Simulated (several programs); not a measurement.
## Many methods on one cell: AlN (P6_3mc)

Measured values to be reproduced:
- band gap: 6.13 eV (direct gap; 300 K; a printed reference work on semiconductor band gaps, excitons and lattice parameters)
- volume: 10.43 Å³ an atom (from the lattice constants; a axis; 300 K; a printed reference work on general properties of tetrahedral and octahedral semiconductors)

A 4-atom cell of AlN started from a crystallographic database, relaxed with r2SCAN in the unnamed code, was computed with several methods. It is hexagonal, P6_3mc (No. 186); a = 3.107 Å, c = 4.979 Å in the conventional setting, 10.40 Å³ an atom. Around Al lie 4 N at 1.89–1.90 Å; around N lie 4 Al at 1.89–1.90 Å. The values are computed, spin-unpolarised.

```
Al N
1.0
     3.10669    0.00000    0.00000
    -1.55335    2.69048    0.00000
     0.00000    0.00000    4.97859
Al N
2 2
Cartesian
  0.0000 1.7937 -0.0040
  1.5533 0.8968 2.4853
  0.0000 1.7937 1.8958
  1.5533 0.8968 4.3851
```

Gaps and times are for a single point on this cell; volume and bulk modulus come from each method's own relaxation or energy curve at fixed shape, which is too stiff where a cell has free coordinates or axes. Times are rough, from shared hosts (AMD EPYC 9R45 96-Core Processor; Arm Neoverse V2), and each method has its own mesh and cell size. A dagger marks a closed or tiny gap in a crystal that DFT finds insulating: a failure of the method or a wrong SCF state. A double dagger marks a value from a curve with shape and coordinates held. A star marks a curve whose lowest point is an end point. PM6 (MOPAC), PM7 (MOPAC), GFN1-xTB (tblite), GFN2-xTB (tblite) treat a cluster of cells at its zone centre, which samples few k points: where these miss a band edge, the gap comes out too large for that reason alone. Gaps from k meshes are read at a limited set of points (mesh, symmetry points, PBE's band edges), so each method's own least gap may be somewhat smaller. xTB and the PM methods were fitted mostly to molecules, and can miss a solid's gap by electronvolts. Minimal bases can be far off for gaps. Times of the plane-wave ladder aren't listed, since it ran on unlike processors and cards. GLLB-SC's gap includes the derivative discontinuity. G0W0 is at finite bands, cutoff and mesh. d marks a direct gap, i an indirect one (no mark: not told apart), a dash a value that wasn't computed or didn't pass its checks.

```json
{"method": "PBEsol", "kind": "semilocal", "gap (eV)": "–", "own volume (Å³/atom)": "10.46", "bulk modulus (GPa)": "–", "atoms computed": "4", "processor time": "–"}
{"method": "light PBE (260 eV and a coarse mesh)", "kind": "light plane-wave", "gap (eV)": "4.06 d", "own volume (Å³/atom)": "–", "bulk modulus (GPa)": "–", "atoms computed": "4", "processor time": "0.69 s"}
{"method": "LDA", "kind": "semilocal", "gap (eV)": "4.26 d", "own volume (Å³/atom)": "10.21", "bulk modulus (GPa)": "–", "atoms computed": "4", "processor time": "–"}
{"method": "PBE", "kind": "semilocal", "gap (eV)": "4.23 d", "own volume (Å³/atom)": "10.65", "bulk modulus (GPa)": "194‡", "atoms computed": "4", "processor time": "–"}
{"method": "PBE/SZV (CP2K)", "kind": "small basis", "gap (eV)": "4.30 d", "own volume (Å³/atom)": "11.34*‡", "bulk modulus (GPa)": "167*‡", "atoms computed": "4", "processor time": "–"}
{"method": "r2SCAN", "kind": "semilocal", "gap (eV)": "4.88 d", "own volume (Å³/atom)": "10.40", "bulk modulus (GPa)": "211‡", "atoms computed": "4", "processor time": "–"}
{"method": "GFN1-xTB (tblite)", "kind": "tight binding", "gap (eV)": "0.69†", "own volume (Å³/atom)": "–", "bulk modulus (GPa)": "–", "atoms computed": "cluster", "processor time": "–"}
{"method": "GFN2-xTB (tblite)", "kind": "tight binding", "gap (eV)": "2.54", "own volume (Å³/atom)": "10.74‡", "bulk modulus (GPa)": "157‡", "atoms computed": "cluster", "processor time": "–"}
{"method": "GLLB-SC (GPAW)", "kind": "model potential", "gap (eV)": "6.08", "own volume (Å³/atom)": "–", "bulk modulus (GPa)": "–", "atoms computed": "4", "processor time": "–"}
{"method": "PBE/DZVP (CP2K)", "kind": "small basis", "gap (eV)": "4.36 d", "own volume (Å³/atom)": "10.62‡", "bulk modulus (GPa)": "189‡", "atoms computed": "4", "processor time": "–"}
{"method": "PM7 (MOPAC)", "kind": "semi-empirical", "gap (eV)": "9.71", "own volume (Å³/atom)": "–", "bulk modulus (GPa)": "–", "atoms computed": "cluster", "processor time": "–"}
{"method": "PBE0", "kind": "hybrid", "gap (eV)": "6.33 d", "own volume (Å³/atom)": "–", "bulk modulus (GPa)": "–", "atoms computed": "4", "processor time": "–"}
{"method": "HSE06", "kind": "hybrid", "gap (eV)": "5.60 d", "own volume (Å³/atom)": "10.37", "bulk modulus (GPa)": "–", "atoms computed": "4", "processor time": "–"}
{"method": "PM6 (MOPAC)", "kind": "semi-empirical", "gap (eV)": "12.56", "own volume (Å³/atom)": "–", "bulk modulus (GPa)": "–", "atoms computed": "cluster", "processor time": "–"}
{"method": "PBE/single zeta (GPAW)", "kind": "small basis", "gap (eV)": "3.89 d", "own volume (Å³/atom)": "–", "bulk modulus (GPa)": "–", "atoms computed": "4", "processor time": "–"}
{"method": "Hartree-Fock", "kind": "exact exchange", "gap (eV)": "13.55 d", "own volume (Å³/atom)": "–", "bulk modulus (GPa)": "–", "atoms computed": "4", "processor time": "–"}
{"method": "DDH-PBE0", "kind": "hybrid", "gap (eV)": "6.09 d", "own volume (Å³/atom)": "–", "bulk modulus (GPa)": "–", "atoms computed": "4", "processor time": "–"}
{"method": "r2SCAN0", "kind": "hybrid", "gap (eV)": "6.74 d", "own volume (Å³/atom)": "–", "bulk modulus (GPa)": "–", "atoms computed": "4", "processor time": "–"}
{"method": "G0W0@LDA (140 eV screening cutoff)", "kind": "many-body", "gap (eV)": "5.88", "own volume (Å³/atom)": "–", "bulk modulus (GPa)": "–", "atoms computed": "4", "processor time": "–"}
{"method": "G0W0@r2SCAN (140 eV screening cutoff)", "kind": "many-body", "gap (eV)": "6.23", "own volume (Å³/atom)": "–", "bulk modulus (GPa)": "–", "atoms computed": "4", "processor time": "–"}
{"method": "G0W0@HSE06 (140 eV screening cutoff)", "kind": "many-body", "gap (eV)": "6.52", "own volume (Å³/atom)": "–", "bulk modulus (GPa)": "–", "atoms computed": "4", "processor time": "–"}
{"method": "G0W0@PBE (220 eV screening cutoff)", "kind": "many-body", "gap (eV)": "5.95", "own volume (Å³/atom)": "–", "bulk modulus (GPa)": "–", "atoms computed": "4", "processor time": "–"}
```

Against HSE06 (5.60 eV) and with closed or daggered gaps left aside, the nearest gap at the points sampled is that of G0W0@LDA (140 eV screening cutoff) (+0.28 eV) and the farthest that of Hartree-Fock (+7.95 eV). HSE06 is only a yardstick of convenience: for gaps this wide it usually falls short of measured ones, so a larger value can be the better one.

Volumes against r2SCAN's: PBEsol +0.6 %, LDA -1.9 %, PBE +2.3 %, HSE06 -0.3 %.

Comparison with experiment:
- Band gap, measured 6.13 eV: light PBE (260 eV and a coarse mesh) -2.07 eV, LDA -1.87 eV, PBE -1.90 eV, PBE/SZV (CP2K) -1.83 eV, r2SCAN -1.25 eV, GFN1-xTB (tblite) -5.44 eV, GFN2-xTB (tblite) -3.59 eV, GLLB-SC (GPAW) -0.05 eV, PBE/DZVP (CP2K) -1.77 eV, PM7 (MOPAC) +3.58 eV, PBE0 +0.20 eV, HSE06 -0.53 eV, PM6 (MOPAC) +6.43 eV, PBE/single zeta (GPAW) -2.24 eV, Hartree-Fock +7.42 eV, DDH-PBE0 -0.04 eV, r2SCAN0 +0.61 eV, G0W0@LDA (140 eV screening cutoff) -0.25 eV, G0W0@r2SCAN (140 eV screening cutoff) +0.10 eV, G0W0@HSE06 (140 eV screening cutoff) +0.39 eV, G0W0@PBE (220 eV screening cutoff) -0.18 eV.
- Volume, measured 10.43 Å³ an atom: PBEsol +0.3 %, LDA -2.1 %, PBE +2.1 %, r2SCAN -0.3 %, HSE06 -0.6 %.
The calculations are for a static lattice; samples hold vibrations, temperature and, in optical gaps, excitons. A measured value is shown where most reports agree with it, and only for the quantities listed.
